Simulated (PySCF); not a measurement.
# CH4S (SMILES CS) at B3LYP/6-31G(d) (spherical functions)

Aim: the vertical singlet–triplet gap of CH4S at B3LYP/6-31G* (spherical functions), from 2 runs. 

The results are computed with PySCF 2.14.0.

2 further runs of the same task are left out: 2 set aside as unsound or not needed. Runs told in other sessions of the task aren't counted.

**Experimental background.**

The best-established values are the rotational constants of the main isotopologue, CH₃³²SH, from a global fit to the torsional states vₜ = 0, 1 and 2: A = 3.4279249 ± 0.0000017, B = 0.4320294 ± 0.0000032 and C = 0.4132203 ± 0.0000021 cm⁻¹ [1]. The work includes millimetre and submillimetre spectra of the gas, taken at room temperature and 20–40 µbar [1]. The constants belong to the rho-axis system, so calculated principal-axis values of A and B must be transformed before comparison; C is unaffected by that rotation.

The same fit gives the threefold term of the methyl torsional barrier as V₃ = 441.69136 ± 0.00024 cm⁻¹, and an earlier fit printed beside it is lower by about 0.25 cm⁻¹ [1]. A compiled value is 443.029 ± 0.07 cm⁻¹ [2]. These differences exceed the fitting errors, perhaps because V₃ depends on the other terms in the torsional model.

Reference works give a first ionisation potential of 9.440 ± 0.005 eV [3], a proton affinity of 773.4 kJ/mol [6] and a total dipole moment of 1.52 D [7]. The standard enthalpy of formation of the gas is listed as −22.34 [4] and −22.3 kJ/mol [5], which agree within rounding. Relative to a static calculation, zero-point motion lowers the proton affinity by roughly 20 kJ/mol and normally leaves B and C slightly below their equilibrium values.

The compiled bond lengths are old microwave results: C–S 1.8170 ± 0.0002 Å and S–H 1.3298 ± 0.004 Å [9]. The narrow C–S uncertainty does not cover the difference between effective and equilibrium structures. The C–H length of 1.1045 ± 0.002 Å [9] is doubtful, being longer than is usual for a methyl C–H bond. Also doubtful for the free molecule is the methyl proton shift of 2.00 ppm [8], since such shifts are commonly tabulated for solutions.

Sources

[1] "Rotational spectroscopy of methyl mercaptan CH$_3$$^{32}$SH at millimeter and submillimeter wavelengths" (2019, arXiv:1908.07790)
[2] a printed reference work, on internal rotation barriers of small gas-phase molecules
[3] a printed reference work, on ionization potentials of molecular species
[4] a printed reference work, on thermodynamic data of sulfur compounds
[5] a printed reference work, on standard thermodynamic properties of carbon compounds
[6] a printed reference work, on gas-phase proton affinities of small molecules
[7] a printed reference work, on selected electric dipole moments of small molecules
[8] a printed reference work, on organic acidities, proton shifts and infrared bands
[9] a printed reference work, on bond lengths and angles of small carbon compounds

The runs below aren't set against these values.

### Step 1. Starting point

CH4S: 6 atoms, total charge 0, spin state singlet. As SMILES, `CS`. Geometry: relaxed at GFN2-xTB.

Bond lengths: C1–S2 1.821 Å, C1–H3 1.086 Å, C1–H4 1.085 Å, C1–H5 1.086 Å, S2–H6 1.331 Å. Angles: C1–S2–H6 96.2°, S2–C1–H3 109.7°, S2–C1–H4 106.4°, S2–C1–H5 109.7°, H3–C1–H4 110.0°, H3–C1–H5 111.0°, H4–C1–H5 110.0°.

### Step 2. The energy at B3LYP/6-31G(d) (spherical functions)

run.py reads:

```python
from pyscf import gto, dft

mol = gto.M(
    atom='''
C     -0.147600    -0.292240    -0.383640
S      0.566370     0.045410     1.257020
H     -1.177690     0.050770    -0.412920
H     -0.111630    -1.368700    -0.517730
H      0.446400     0.196670    -1.149940
H      0.424140     1.368100     1.207200
''',
    charge=0,
    spin=0,
    basis='6-31g*',
    max_memory=1860,
    verbose=3,
)

mf = dft.RKS(mol, xc='b3lyp')
mf.grids.level = 5
mf.conv_tol = 1e-10
mf.kernel()
if not mf.converged:
    mf = mf.newton().run(mf.mo_coeff, mf.mo_occ)

e_final = mf.e_tot
print('Final energy', e_final)
```

Launch:

```bash
$ OMP_NUM_THREADS=1 python run.py
```

Standard output:

```text
converged SCF energy = -438.694090327016
Final energy -438.6940903270159
```

It took 4.8 s on 1 thread of Arm Neoverse V2, shared host; peak memory 0.25 GiB.

### Step 3. The triplet, same level

input.py reads:

```python
from pyscf import gto, dft

mol = gto.M(
    atom=[
    ('C', (-0.147600, -0.292240, -0.383640)),
    ('S', (0.566370, 0.045410, 1.257020)),
    ('H', (-1.177690, 0.050770, -0.412920)),
    ('H', (-0.111630, -1.368700, -0.517730)),
    ('H', (0.446400, 0.196670, -1.149940)),
    ('H', (0.424140, 1.368100, 1.207200)),
],
    spin=2,
    max_memory=1860,
    charge=0,
    verbose=3,
    basis='6-31g*',
)

mf = dft.UKS(mol, xc='b3lyp')
mf.conv_tol = 1e-10
mf.grids.level = 5
mf.kernel()
if not mf.converged:
    mf = mf.newton().run(mf.mo_coeff, mf.mo_occ)

etot = mf.e_tot
print('Final energy', etot)
```

Launch:

```bash
$ OMP_NUM_THREADS=1 python input.py
```

Standard output:

```text
WARN: HOMO -0.0291698458575942 >= LUMO -0.276528639988964

WARN: HOMO -0.0258334182716071 >= LUMO -0.170517747164722

WARN: HOMO -0.0455816319471514 >= LUMO -0.177250383988787

WARN: HOMO -0.051246404310723 >= LUMO -0.180808948572574

WARN: HOMO -0.0498688009711037 >= LUMO -0.177101199176394

WARN: HOMO -0.050381624846445 >= LUMO -0.177712462835784

WARN: HOMO -0.0502668165373823 >= LUMO -0.177541046626455

WARN: HOMO -0.0503482681862577 >= LUMO -0.177647392943761

WARN: HOMO -0.0503238827516048 >= LUMO -0.177631449633816

WARN: HOMO -0.0503282081422194 >= LUMO -0.177643075105805

WARN: HOMO -0.0503288106577293 >= LUMO -0.177642367607906

WARN: HOMO -0.0503282095571063 >= LUMO -0.177641916159293

WARN: HOMO -0.0503286104730796 >= LUMO -0.177642073986401

converged SCF energy = -438.496557281219  <S^2> = 2.0032792  2S+1 = 3.0021853
Final energy -438.49655728121866
```

Wall time 9 s (1 thread of Arm Neoverse V2, shared host); peak memory 0.26 GiB.

### Step 4. Outcome

At B3LYP/6-31G* (spherical functions):

| quantity | value |
| --- | --- |
| singlet: total energy | -438.69409 Eh |
| singlet: dipole moment | 1.76 D |
| singlet: HOMO energy | -6.40 eV |
| singlet: LUMO energy | 0.84 eV |
| singlet: HOMO–LUMO gap | 7.24 eV |
| triplet: total energy | -438.49656 Eh |
| triplet: dipole moment | 1.38 D |
| triplet: HOMO energy (highest over α and β) | -1.37 eV |
| triplet: ⟨S²⟩ | 2.003 |
| vertical energy of the triplet above the singlet | 5.375 eV |

What this shows: At this shape the triplet lies 5.38 eV (124 kcal/mol) above the singlet. Mulliken charges (singlet) run from -0.58 on C1 to +0.19 on H4; they depend strongly on the basis. Mulliken charges (triplet) run from -0.58 on C1 to +0.18 on H4.
